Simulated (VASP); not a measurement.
# GaN (F-43m) in VASP: further runs, part 2 of 2

VASP 6.6.1. The steps go on from the part before.

## 3. Single point, LDA (biaxial strain -1%)

INCAR reads:

```
SYSTEM = GaN
ALGO = Normal
EDIFF = 1E-6
ENCUT = 520
GGA = CA
ISIF = 2
ISMEAR = 0
LASPH = .TRUE.
LCHARG = .TRUE.
LELF = .TRUE.
LREAL = .FALSE.
LUSENCCL = .FALSE.
LVHAR = .TRUE.
LWAVE = .FALSE.
NBANDS = 16
NELM = 100
PREC = Accurate
SIGMA = 0.01
```

KPOINTS reads:

```
k-points
0
G
  8 8 8
  0 0 0
```

POSCAR reads:

```
GaN
1.0
   -1.5775309044     -2.2309656057      1.6016027191
    1.5775309044     -2.2309656057      1.6016027191
    0.0000000000     -0.0000000036      3.2032054433
Ga N
1 1
Direct
    0.0010885704      0.0010885704     -0.0010885704
    0.2489114296      0.2489114296      0.2510885704
```

Potentials or basis: VASP PAW LDA potentials, release 64 (Ga_d, N).

Launch:

```bash
$ cat potpaw_LDA.64/Ga_d/POTCAR potpaw_LDA.64/N/POTCAR > POTCAR
$ mpirun -np 1 vasp_std > vasp.out
```

OUTCAR:

```text
SYSTEM = GaN
   EDIFF = 1E-6
   ENCUT = 520
   GGA = CA
   ISIF = 2
   ISMEAR = 0
   LASPH = .TRUE.
   LREAL = .FALSE.
   NELM = 100
   PREC = Accurate

 ion  position               nearest neighbor table
   1  0.001  0.001  0.999-   2 1.94   2 1.94   2 1.95   2 1.95
   2  0.249  0.249  0.251-   1 1.94   1 1.94   1 1.95   1 1.95

  LATTYP: Found a body centered orthorhombic cell.
 ALAT       =     3.1550618088
 B/A-ratio  =     1.0152591732
 C/A-ratio  =     1.4142135648

  Lattice vectors:

 A1 = (   1.5775309044,   2.2309656021,   1.6016027242)
 A2 = (  -1.5775309044,   2.2309656057,  -1.6016027191)
 A3 = (  -1.5775309044,  -2.2309656057,   1.6016027191)

Analysis of symmetry for initial positions (statically):
=====================================================================
 Subroutine PRICEL returns:
 Original cell was already a primitive cell.

 Routine SETGRP: Setting up the symmetry group for a
 body centered orthorhombic supercell.

 Subroutine GETGRP returns: Found  4 space group operations
 (whereof  4 operations were pure point group operations)
 out of a pool of  8 trial point group operations.

The static configuration has the point symmetry C_2v.

Analysis of symmetry for dynamics (positions and initial velocities):
=====================================================================
 Subroutine PRICEL returns:
 Original cell was already a primitive cell.

 Routine SETGRP: Setting up the symmetry group for a
 body centered orthorhombic supercell.

 Subroutine GETGRP returns: Found  4 space group operations
 (whereof  4 operations were pure point group operations)
 out of a pool of  8 trial point group operations.

The dynamic configuration has the point symmetry C_2v.

 Subroutine INISYM returns: Found  4 space group operations
 (whereof  4 operations are pure point group operations),
 and found     1 'primitive' translations
[... 111 lines left out ...]
   EFERMI_NEDOS =   21; number of points for ismear=-14 and -15
   IALGO  =     38    algorithm
   IMIX   =      4    mixing-type and parameters
     AMIX     =   0.40;   BMIX     =  1.00
     AMIX_MAG =   1.60;   BMIX_MAG =  1.00
  volume/ion in A,a.u.               =      11.27        76.08
  Fermi-wavevector in a.u.,A,eV,Ry     =   1.518695  2.869917 31.380935  2.306434
  Thomas-Fermi vector in A             =   2.627781
   LORBIT       =      0    0 simple, 1 ext, 2 COOP (PROOUT), +10 PAW based schemes
   GGA     = CA    functional components
   LHFCALC =     F    Hartree Fock is set to
   AEXX    =    0.0000 exact exchange contribution
   IVDW    =     0    specifies the selected vdW correction
   LEPSILON=     F    determine dielectric tensor
   LRPA    =     F    only Hartree local field effects (RPA)
 non-spin polarized calculation
 Gauss-broadening in eV      SIGMA  =   0.01
  energy-cutoff  :      520.00
  volume of cell :       22.55
 maximum number of plane-waves:       617
   NGX = 11   NGY = 11   NGZ = 11

 number of electron      18.0000008 magnetization

 Free energy of the ion-electron system (eV)
  ---------------------------------------------------
  ext. energy  EPLUGINS =         0.00000000
  ---------------------------------------------------
  free energy    TOTEN  =       -13.93839348 eV

  energy without entropy =      -13.93839348  energy(sigma->0) =      -13.93839348

 E-fermi :   5.3046     XC(G=0): -12.1987

 val. band max:        5.2363414910   @ k =   0.0000   0.0000   0.0000
 cond. band min:       7.0382893372   @ k =   0.0000   0.0000   0.0000
 fundamental gap:      1.8019478462
 Fermi energy:         5.3045772246

 k-point     1 :       0.0000    0.0000    0.0000
  band No.  band energies     occupation
      1     -10.7353      2.00000
      2      -8.3756      2.00000
      3      -8.3710      2.00000
      4      -8.3655      2.00000
      5      -8.0379      2.00000
      6      -8.0372      2.00000
[... 433 lines left out ...]
      3      -8.2791      2.00000
      4      -8.1452      2.00000
      5      -8.0139      2.00000
      6      -7.9864      2.00000
[... 8 lines left out ...]
     15      23.8521      0.00000
     16      24.3235      0.00000

 [... further k-points ...]

------------------------ aborting loop because EDIFF is reached ----------------------------------------

  FORCE on cell =-STRESS in cart. coord.  units (eV):
  Direction    XX          YY          ZZ          XY          YZ          ZX
  --------------------------------------------------------------------------------------
  -------------------------------------------------------------------------------------
  Total       -0.0942783     -0.2984473     -0.7708194      0.0000000      0.0000000     -0.0000000
  in kB       -6.6994141    -21.2076594    -54.7744047      0.0000000      0.0000000     -0.0000000
  external PRESSURE =     -27.5604927 kB  Pullay stress =       0.0000000 kB

 VOLUME and BASIS-vectors are now :
 -----------------------------------------------------------------------------
  energy-cutoff  :      520.00
  volume of cell :       22.55
      direct lattice vectors                 reciprocal lattice vectors
    -1.577530904 -2.230965606  1.601602719    -0.316951001 -0.224118202 -0.000000000
     1.577530904 -2.230965606  1.601602719     0.316951001 -0.224118202 -0.000000000
     0.000000000 -0.000000004  3.203205443     0.000000000  0.224118202  0.312187282

 POSITION                                       TOTAL-FORCE (eV/Angst)
 -----------------------------------------------------------------------------------
      0.00000     -0.00486      3.20321         0.000000     -0.003759     -0.000000
      0.00000     -1.11063      1.60160         0.000000      0.003759      0.000000
 -----------------------------------------------------------------------------------
    total drift:                               -0.000000      0.000321      0.000003

  FREE ENERGIE OF THE ION-ELECTRON SYSTEM (eV)
  ---------------------------------------------------
  free  energy   TOTEN  =       -13.9383934807 eV

  energy  without entropy=      -13.9383934807  energy(sigma->0) =      -13.93839348
```

stdout:

```text
Offloading initialized ...    1 GPUs detected
 POSCAR found type information on POSCAR GaN
 POSCAR found :  2 types and       2 ions
 scaLAPACK will be used selectively (only on CPU)
 LDA part: xc-table for (Slater(with rela. corr.)+CA(PZ))
 , standard interpolation
 POSCAR, INCAR and KPOINTS ok, starting setup
 FFT: planning ... GRIDC
 FFT: planning ... GRID_SOFT
 FFT: planning ... GRID
 WAVECAR not read
 entering main loop
```

It took 2.3 min on 1 × NVIDIA H100 80GB with 1 thread of AMD EPYC 7R13 (Zen 3), shared host; peak memory 1.2 GiB.

What came out:

```yaml
Free_energy: -13.9384 eV
Pressure: -2.8 GPa
Largest_force: 0.004 eV/Å
Band_gap_on_the_k_mesh: 1.80 eV, direct
```

Forces in eV/Å, atoms in the order of the input:
```
Ga   0.000 -0.004  0.000
N    0.000  0.004  0.000
```

Stress tensor (GPa, compression positive):
```
-0.67  0.00  0.00
 0.00 -2.12  0.00
 0.00  0.00 -5.48
```

## 4. Single point, LDA (biaxial strain -2%)

INCAR reads:

```
PREC = Accurate ; ENCUT = 520
EDIFF = 1E-6 ; ISMEAR = 0
SIGMA = 0.01 ; LREAL = F
LASPH = T ; NELM = 100
ALGO = Normal ; ISIF = 2
LWAVE = F ; LCHARG = T
LELF = T ; LVHAR = T
NBANDS = 16 ; LUSENCCL = F
```

KPOINTS reads:

```
regular mesh
0
Gamma
  8 8 8
```

POSCAR reads:

```
GaN
1.0
   -1.5615962488     -2.2084305996      1.6106979273
    1.5615962488     -2.2084305996      1.6106979273
    0.0000000000     -0.0000000036      3.2213958596
Ga N
1 1
Direct
    0.0023794190      0.0023794190     -0.0023794190
    0.2476205810      0.2476205810      0.2523794190
```

Launch:

```bash
$ cat potpaw_LDA.64/Ga_d/POTCAR potpaw_LDA.64/N/POTCAR > POTCAR
$ mpirun -np 1 vasp_std > vasp.out
```

It took 2.3 min on 1 × NVIDIA H100 80GB with 1 thread of AMD EPYC 7R13 (Zen 3), shared host; peak memory 1.2 GiB.

It converged, with:

```
Free energy            : -13.9319 eV
Pressure               : 0.1 GPa
Largest force          : 0.008 eV/Å
Band gap on the k mesh : 1.84 eV, direct
```

Forces in eV/Å, atoms in the order of the input:
```
Ga   0.000 -0.008  0.000
N    0.000  0.008  0.000
```

Stress tensor (GPa, compression positive):
```
 4.45  0.00  0.00
 0.00  1.33  0.00
 0.00  0.00 -5.48
```

Levels at points of the mesh, in eV from the valence-band top:
| k point | band 5 | band 6 | band 7 | band 8 | band 9 | band 10 | band 11 | band 12 | band 13 | band 14 |
| --- | --- | --- | --- | --- | --- | --- | --- | --- | --- | --- |
| (0.00, 0.00, 0.00) | -13.32 | -13.32 | -0.20 | -0.04 | 0.00 | 1.84 | 9.89 | 10.21 | 10.58 | 17.60 |
| (0.50, 0.00, 0.00) | -13.27 | -11.87 | -7.33 | -1.28 | -1.06 | 4.49 | 8.71 | 9.94 | 10.32 | 15.48 |
| (0.50, 0.50, 0.00) | -13.23 | -11.41 | -6.29 | -3.22 | -2.77 | 3.05 | 6.46 | 11.78 | 13.80 | 14.06 |
| (0.00, 0.00, 0.50) | -13.26 | -12.00 | -7.46 | -1.02 | -1.02 | 4.81 | 8.57 | 10.39 | 10.52 | 15.65 |
| (0.50, 0.00, 0.50) | -13.24 | -11.49 | -6.46 | -2.88 | -2.87 | 3.21 | 6.66 | 11.51 | 13.88 | 14.19 |

## 5. The runs side by side

```csv
cell,gap on the mesh (eV),pressure (GPa)
as given,1.75,-5.5
biaxial strain -1%,1.80,-2.8
biaxial strain -2%,1.84,0.1
```

Alike in all rows: task single point; level LDA; potentials or basis VASP PAW LDA potentials, release 64 (Ga_d, N); no spin polarisation; k mesh 8 × 8 × 8; cutoff (eV) 520; smearing gaussian 0.01 eV.

Absolute energies hang on the potentials; compare differences alone.

## 6. How close it comes

Step 2. A measured gap of GaN is 3.299 eV (direct; 0 K; a printed reference work, textbook); the calculated 1.75 eV misses it by -1.55 eV. Spin-orbit coupling on Ga is left out. The value is that of LDA, without temperature or zero-point motion. Semilocal functionals fall short of measured gaps as a rule. The cell is a database's relaxed one, not the measured one, which moves gaps too.
